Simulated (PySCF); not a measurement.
# TeH2: a look at the electrons, part 3 of 3

Aim: take TeH2 and analyse its density (charges, bond critical points, surface potential), see where an electron leaves and enters and measure its response to a uniform field.

PySCF 2.14.0; Gaussian basis, gas phase.

## Step 6: Response to an electric field (B3LYP/def2-svpd)

Contents of input.py:

```python
import numpy as np
from pyscf import gto, scf, dft
from pyscf.scf import atom_ks, atom_hf
from scipy.linalg import block_diag

def solve(mol, dm0=None, hcore=None):
    mf = (dft.UKS if mol.spin else dft.RKS)(mol, xc='b3lyp')
    mf.grids.level = 3
    mf = mf.density_fit(auxbasis='def2-universal-jkfit')
    mf.conv_tol, mf.max_cycle = 1e-8, 80
    if hcore is not None:
        mf.get_hcore = lambda *args: hcore
    mf.kernel(dm0)
    if not mf.converged:
        mf = mf.newton().run(mf.mo_coeff, mf.mo_occ, max_cycle=30)
    assert mf.converged, 'SCF not converged'
    return mf

mol = gto.M(atom='''
Te    -0.04378    -0.00004     0.00000
H      1.13954    -1.13721     0.00000
H      1.13713     1.13954     0.00000
''', basis='def2-svpd', ecp={'Te': 'def2-svpd'}, charge=0, spin=0, verbose=4)
field = np.array([0.004, 0.0, 0.0])  # atomic units
mol.set_common_orig(mol.atom_charges() @ mol.atom_coords() / mol.atom_charges().sum())
mf = solve(mol)
out = dict(dm0=mf.make_rdm1(), d0=mf.dip_moment(unit='AU'), e0=mf.e_tot)
for name, sign in (('p', 1), ('m', -1)):
    h = mf.get_hcore() + sign * np.einsum('x,xij->ij', field, mol.intor('int1e_r'))
    mi = solve(mol, mf.make_rdm1(), h)
    out.update({'dm' + name: mi.make_rdm1(), 'd' + name: mi.dip_moment(unit='AU'), 'e' + name: mi.e_tot})
# spherically averaged free atoms, for the promolecule
atom_ks.AtomSphAverageRKS.init_guess_by_vsap = lambda self, mol=None: self.init_guess_by_minao(mol)  # core potentials
atm = atom_ks.get_atm_nrks(mol, xc='b3lyp')
pro = block_diag(*[(atm[a[0]][2] * atm[a[0]][3]) @ atm[a[0]][2].T for a in mol._atom])
np.savez('result.npz', pro=pro, **out)
```

On the command line:

```sh
$ OMP_NUM_THREADS=1 python input.py
```

The log of the run:

```text
[ENV] PYSCF_TMPDIR <dir>
[ENV] PYSCF_MAX_MEMORY 2200
[INPUT] verbose = 4
[INPUT] num. atoms = 3
[INPUT] num. electrons = 26
[INPUT] charge = 0
[INPUT] spin (= nelec alpha-beta = 2S) = 0
[INPUT] symmetry False subgroup None
[INPUT] Mole.unit = angstrom
[INPUT] Symbol           X                Y                Z      unit          X                Y                Z       unit  Magmom
[INPUT]  1 Te    -0.043780000000  -0.000040000000   0.000000000000 AA   -0.082732209733  -0.000075589045   0.000000000000 Bohr   0.0
[INPUT]  2 H      1.139540000000  -1.137210000000   0.000000000000 AA    2.153418507987  -2.149015446117   0.000000000000 Bohr   0.0
[INPUT]  3 H      1.137130000000   1.139540000000   0.000000000000 AA    2.148864268027   2.153418507987   0.000000000000 Bohr   0.0

nuclear repulsion = 15.7099079575855
number of shells = 21
number of NR pGTOs = 90
number of NR cGTOs = 51
basis = def2-svpd
ecp = {'Te': 'def2-svpd'}

******** <class 'pyscf.df.df_jk.DFRKS'> ********
method = DFRKS
initial guess = minao
damping factor = 0
level_shift factor = 0
DIIS = <class 'pyscf.scf.diis.CDIIS'>
diis_start_cycle = 1
diis_space = 8
diis_damp = 0
SCF conv_tol = 1e-08
SCF conv_tol_grad = None
SCF max_cycles = 80
direct_scf = False
XC library pyscf.dft.libxc version 7.0.0
    S. Lehtola, C. Steigemann, M. J.T. Oliveira, and M. A.L. Marques.,  SoftwareX 7, 1–5 (2018)
XC functionals = b3lyp
    P. J. Stephens, F. J. Devlin, C. F. Chabalowski, and M. J. Frisch.,  J. Phys. Chem. 98, 11623 (1994)
radial grids:
    Treutler-Ahlrichs [JCP 102, 346 (1995); DOI:10.1063/1.469408] (M4) radial grids

becke partition: Becke, JCP 88, 2547 (1988); DOI:10.1063/1.454033
pruning grids: <function nwchem_prune at 0x7dbe86863740>
grids dens level: 3
symmetrized grids: False
atomic radii adjust function: <function treutler_atomic_radii_adjust at 0x7dbe86863ce0>
small_rho_cutoff = 0
Set gradient conv threshold to 0.0001
Initial guess from minao.
tot grids = 41576
******** <class 'pyscf.df.df.DF'> ********
auxbasis = def2-universal-jkfit
init E= -241.240522879835
  HOMO = -1.05013219997145  LUMO = -0.659768206366923  gap/eV = 10.62235
cycle= 1 E= -267.85677785778  delta_E= -26.6  |g|= 2.67  |ddm|= 9.22
  HOMO = -0.00765637284397691  LUMO = 0.0254341710120141  gap/eV = 0.90044
cycle= 2 E= -267.786696871127  delta_E= 0.0701  |g|= 2.42  |ddm|= 8.65
  HOMO = -0.298584346464088  LUMO = -0.0953084580974073  gap/eV = 5.53142
cycle= 3 E= -269.256947843637  delta_E= -1.47  |g|= 0.288  |ddm|= 3.38
  HOMO = -0.222430328091497  LUMO = -0.0331489783764169  gap/eV = 5.15061
cycle= 4 E= -269.283386279546  delta_E= -0.0264  |g|= 0.145  |ddm|= 0.692
  HOMO = -0.228405996773995  LUMO = -0.0339797411540808  gap/eV = 5.29061
cycle= 5 E= -269.292840413691  delta_E= -0.00945  |g|= 0.0168  |ddm|= 0.213
  HOMO = -0.232818440898367  LUMO = -0.0367427554642958  gap/eV = 5.33549
cycle= 6 E= -269.292951700537  delta_E= -0.000111  |g|= 0.00139  |ddm|= 0.0326
  HOMO = -0.23269905910421  LUMO = -0.0367630577037863  gap/eV = 5.33169
cycle= 7 E= -269.292952452195  delta_E= -7.52e-07  |g|= 0.000108  |ddm|= 0.00233
  HOMO = -0.232674893240212  LUMO = -0.0367187409422574  gap/eV = 5.33224
cycle= 8 E= -269.292952456943  delta_E= -4.75e-09  |g|= 1.42e-05  |ddm|= 0.000237
  HOMO = -0.232669484135011  LUMO = -0.0367155148272928  gap/eV = 5.33218
Extra cycle  E= -269.292952456968  delta_E= -2.52e-11  |g|= 1.44e-05  |ddm|= 4.73e-05
converged SCF energy = -269.292952456968
Dipole moment(X, Y, Z, A.U.):  0.04774,  0.00006,  0.00000

******** <class 'pyscf.df.df_jk.DFRKS'> ********
method = DFRKS
initial guess = minao
damping factor = 0
level_shift factor = 0
DIIS = <class 'pyscf.scf.diis.CDIIS'>
diis_start_cycle = 1
diis_space = 8
diis_damp = 0
SCF conv_tol = 1e-08
SCF conv_tol_grad = None
SCF max_cycles = 80
direct_scf = False
XC library pyscf.dft.libxc version 7.0.0
    S. Lehtola, C. Steigemann, M. J.T. Oliveira, and M. A.L. Marques.,  SoftwareX 7, 1–5 (2018)
XC functionals = b3lyp
    P. J. Stephens, F. J. Devlin, C. F. Chabalowski, and M. J. Frisch.,  J. Phys. Chem. 98, 11623 (1994)
radial grids:
    Treutler-Ahlrichs [JCP 102, 346 (1995); DOI:10.1063/1.469408] (M4) radial grids

becke partition: Becke, JCP 88, 2547 (1988); DOI:10.1063/1.454033
pruning grids: <function nwchem_prune at 0x7dbe86863740>
grids dens level: 3
symmetrized grids: False
atomic radii adjust function: <function treutler_atomic_radii_adjust at 0x7dbe86863ce0>
small_rho_cutoff = 0
Overwritten attributes  get_hcore  of <class 'pyscf.df.df_jk.DFRKS'>
Set gradient conv threshold to 0.0001
tot grids = 41576
******** <class 'pyscf.df.df.DF'> ********
auxbasis = def2-universal-jkfit
init E= -269.293143422253
  HOMO = -0.233056979687334  LUMO = -0.037439751778896  gap/eV = 5.32302
cycle= 1 E= -269.293276328535  delta_E= -0.000133  |g|= 0.0216  |ddm|= 0.0711
  HOMO = -0.230607198467465  LUMO = -0.0362346358929768  gap/eV = 5.28915
cycle= 2 E= -269.293250186134  delta_E= 2.61e-05  |g|= 0.0235  |ddm|= 0.0634
  HOMO = -0.232313684016254  LUMO = -0.0370685222344891  gap/eV = 5.31289
cycle= 3 E= -269.293492188719  delta_E= -0.000242  |g|= 0.00112  |ddm|= 0.0336
  HOMO = -0.232131793297109  LUMO = -0.036968805553772  gap/eV = 5.31066
cycle= 4 E= -269.293492483442  delta_E= -2.95e-07  |g|= 8.88e-05  |ddm|= 0.00209
  HOMO = -0.232160119624394  LUMO = -0.0369841738114021  gap/eV = 5.31101
cycle= 5 E= -269.293492486366  delta_E= -2.92e-09  |g|= 1.49e-05  |ddm|= 0.000228
  HOMO = -0.232153096694591  LUMO = -0.0369804478241234  gap/eV = 5.31092
Extra cycle  E= -269.293492486393  delta_E= -2.72e-11  |g|= 1.45e-05  |ddm|= 5.81e-05
converged SCF energy = -269.293492486393
Dipole moment(X, Y, Z, A.U.):  0.22238,  0.00007,  0.00000

******** <class 'pyscf.df.df_jk.DFRKS'> ********
method = DFRKS
initial guess = minao
damping factor = 0
level_shift factor = 0
DIIS = <class 'pyscf.scf.diis.CDIIS'>
diis_start_cycle = 1
diis_space = 8
diis_damp = 0
SCF conv_tol = 1e-08
SCF conv_tol_grad = None
SCF max_cycles = 80
direct_scf = False
XC library pyscf.dft.libxc version 7.0.0
    S. Lehtola, C. Steigemann, M. J.T. Oliveira, and M. A.L. Marques.,  SoftwareX 7, 1–5 (2018)
XC functionals = b3lyp
    P. J. Stephens, F. J. Devlin, C. F. Chabalowski, and M. J. Frisch.,  J. Phys. Chem. 98, 11623 (1994)
radial grids:
    Treutler-Ahlrichs [JCP 102, 346 (1995); DOI:10.1063/1.469408] (M4) radial grids

becke partition: Becke, JCP 88, 2547 (1988); DOI:10.1063/1.454033
pruning grids: <function nwchem_prune at 0x7dbe86863740>
grids dens level: 3
symmetrized grids: False
atomic radii adjust function: <function treutler_atomic_radii_adjust at 0x7dbe86863ce0>
small_rho_cutoff = 0
Set gradient conv threshold to 0.0001
tot grids = 41576
******** <class 'pyscf.df.df.DF'> ********
auxbasis = def2-universal-jkfit
init E= -269.292761491682
  HOMO = -0.23245091512888  LUMO = -0.0366740333491693  gap/eV = 5.32736
cycle= 1 E= -269.292892169619  delta_E= -0.000131  |g|= 0.0216  |ddm|= 0.0706
  HOMO = -0.235166002354662  LUMO = -0.0379498167865169  gap/eV = 5.36653
cycle= 2 E= -269.292860189534  delta_E= 3.2e-05  |g|= 0.0239  |ddm|= 0.0649
  HOMO = -0.23331350174279  LUMO = -0.0370592349948131  gap/eV = 5.34035
cycle= 3 E= -269.293108520938  delta_E= -0.000248  |g|= 0.00114  |ddm|= 0.0345
  HOMO = -0.2334938670326  LUMO = -0.03716244593498  gap/eV = 5.34245
cycle= 4 E= -269.29310881837  delta_E= -2.97e-07  |g|= 8.61e-05  |ddm|= 0.00209
  HOMO = -0.233466972476666  LUMO = -0.0371453803197248  gap/eV = 5.34218
cycle= 5 E= -269.293108821227  delta_E= -2.86e-09  |g|= 1.7e-05  |ddm|= 0.000227
  HOMO = -0.233475111025391  LUMO = -0.0371498604538552  gap/eV = 5.34228
Extra cycle  E= -269.293108821261  delta_E= -3.4e-11  |g|= 1.62e-05  |ddm|= 6.5e-05
converged SCF energy = -269.293108821261
Dipole moment(X, Y, Z, A.U.): -0.12584,  0.00007,  0.00000
Spherically averaged atomic KS for {'Te', 'H'}

******** <class 'pyscf.scf.atom_ks.AtomSphAverageRKS'> ********
method = AtomSphAverageRKS
initial guess = vsap
damping factor = 0
level_shift factor = 0
diis_start_cycle = 1
diis_space = 12
SCF conv_tol = 1e-09
SCF conv_tol_grad = None
SCF max_cycles = 50
direct_scf = True
direct_scf_tol = 1e-13
XC library pyscf.dft.libxc version 7.0.0
    S. Lehtola, C. Steigemann, M. J.T. Oliveira, and M. A.L. Marques.,  SoftwareX 7, 1–5 (2018)
XC functionals = b3lyp
    P. J. Stephens, F. J. Devlin, C. F. Chabalowski, and M. J. Frisch.,  J. Phys. Chem. 98, 11623 (1994)
radial grids:
    Treutler-Ahlrichs [JCP 102, 346 (1995); DOI:10.1063/1.469408] (M4) radial grids

becke partition: Becke, JCP 88, 2547 (1988); DOI:10.1063/1.454033
pruning grids: <function nwchem_prune at 0x7dbe86863740>
grids dens level: 3
symmetrized grids: False
atomic radii adjust function: <function treutler_atomic_radii_adjust at 0x7dbe86863ce0>
User specified grid scheme (100, 434)
small_rho_cutoff = 0
Set gradient conv threshold to 3.16228e-05
tot grids = 22968
init E= -224.591982888431
cycle= 1 E= -251.471646123248  delta_E= -26.9  |g|=    0  |ddm|=  7.7
cycle= 2 E= -251.822506164725  delta_E= -0.351  |g|=    0  |ddm|= 5.99
cycle= 3 E= -252.270279212953  delta_E= -0.448  |g|=    0  |ddm|= 2.45
cycle= 4 E= -252.284061554726  delta_E= -0.0138  |g|=    0  |ddm|= 1.03
cycle= 5 E= -252.295471223439  delta_E= -0.0114  |g|=    0  |ddm|= 0.484
cycle= 6 E= -252.295873204099  delta_E= -0.000402  |g|=    0  |ddm|= 0.167
cycle= 7 E= -252.296187220861  delta_E= -0.000314  |g|=    0  |ddm|= 0.0826
cycle= 8 E= -252.296198163349  delta_E= -1.09e-05  |g|=    0  |ddm|= 0.0273
cycle= 9 E= -252.296206600068  delta_E= -8.44e-06  |g|=    0  |ddm|= 0.0136
cycle= 10 E= -252.296206896694  delta_E= -2.97e-07  |g|=    0  |ddm|= 0.00449
cycle= 11 E= -252.296207124906  delta_E= -2.28e-07  |g|=    0  |ddm|= 0.00224
cycle= 12 E= -252.296207132942  delta_E= -8.04e-09  |g|=    0  |ddm|= 0.000739
cycle= 13 E= -252.296207139122  delta_E= -6.18e-09  |g|=    0  |ddm|= 0.000369
cycle= 14 E= -252.296207139437  delta_E= -3.15e-10  |g|=    0  |ddm|= 3.99e-05
Extra cycle  E= -252.296207139481  delta_E= -4.41e-11  |g|=    0  |ddm|= 5.48e-05
Atomic HF for atom  Te  converged. SCF energy = -252.296207139481

******** <class 'pyscf.scf.atom_ks.AtomSphAverageRKS'> ********
method = AtomSphAverageRKS
initial guess = vsap
damping factor = 0
level_shift factor = 0
diis_start_cycle = 1
diis_space = 12
SCF conv_tol = 1e-09
SCF conv_tol_grad = None
SCF max_cycles = 50
direct_scf = True
direct_scf_tol = 1e-13
XC library pyscf.dft.libxc version 7.0.0
    S. Lehtola, C. Steigemann, M. J.T. Oliveira, and M. A.L. Marques.,  SoftwareX 7, 1–5 (2018)
XC functionals = b3lyp
    P. J. Stephens, F. J. Devlin, C. F. Chabalowski, and M. J. Frisch.,  J. Phys. Chem. 98, 11623 (1994)
radial grids:
    Treutler-Ahlrichs [JCP 102, 346 (1995); DOI:10.1063/1.469408] (M4) radial grids

becke partition: Becke, JCP 88, 2547 (1988); DOI:10.1063/1.454033
pruning grids: <function nwchem_prune at 0x7dbe86863740>
grids dens level: 3
symmetrized grids: False
atomic radii adjust function: <function treutler_atomic_radii_adjust at 0x7dbe86863ce0>
User specified grid scheme (100, 434)
small_rho_cutoff = 0
Set gradient conv threshold to 3.16228e-05
tot grids = 26240
init E= 15.2766399779173
cycle= 1 E= 15.2642550705437  delta_E= -0.0124  |g|=    0  |ddm|= 0.278
cycle= 2 E= 15.2640788548308  delta_E= -0.000176  |g|=    0  |ddm|= 0.0332
cycle= 3 E= 15.2640766689705  delta_E= -2.19e-06  |g|=    0  |ddm|= 0.00369
cycle= 4 E= 15.2640766410693  delta_E= -2.79e-08  |g|=    0  |ddm|= 0.000417
cycle= 5 E= 15.2640766407142  delta_E= -3.55e-10  |g|=    0  |ddm|= 4.71e-05
Extra cycle  E= 15.2640766407097  delta_E= -4.52e-12  |g|=    0  |ddm|= 5.31e-06
Atomic HF for atom  H  converged. SCF energy = 15.2640766407097
```

It took 8.7 s on 1 thread of AMD EPYC, shared host; peak memory 0.21 GiB.

## Step 7: Post-processing

Change of the density in a field of 0.21 V/Å.

The induced dipole is 0.44 D (along the field); α along this axis, from the fields in both directions, is 44 bohr³ (6.5 Å³).

Electrons gather most on Te1 (Hirshfeld charge changes by −0.021 e) and leave H2 and H3 alike most (+0.010 e); 0.038 electrons are displaced in all.

## Step 8: Outcome

The summary covers parts 1 to 3.

| quantity | value |
| --- | --- |
| dipole moment (B3LYP/def2-svpd) | 0.12 D |
| HOMO, LUMO (B3LYP/def2-svpd) | -6.33, -1.00 eV |
| vertical ionisation energy (B3LYP/def2-svpd) | 9.06 eV |
| polarisability along the field (B3LYP/def2-svpd) | 43.5 bohr³ |

In words: At B3LYP/def2-svpd: The highest Hirshfeld charge is on Te1 (+0.04 e), the lowest on H2 and H3 (−0.02 e). The ionisation energy from two SCF runs, 9.06 eV, lies 2.7 eV above −ε(HOMO) = 6.33 eV of the same level, B3LYP/def2-svpd, since self-interaction lifts this functional's HOMO. The geometry was not optimised at these levels.
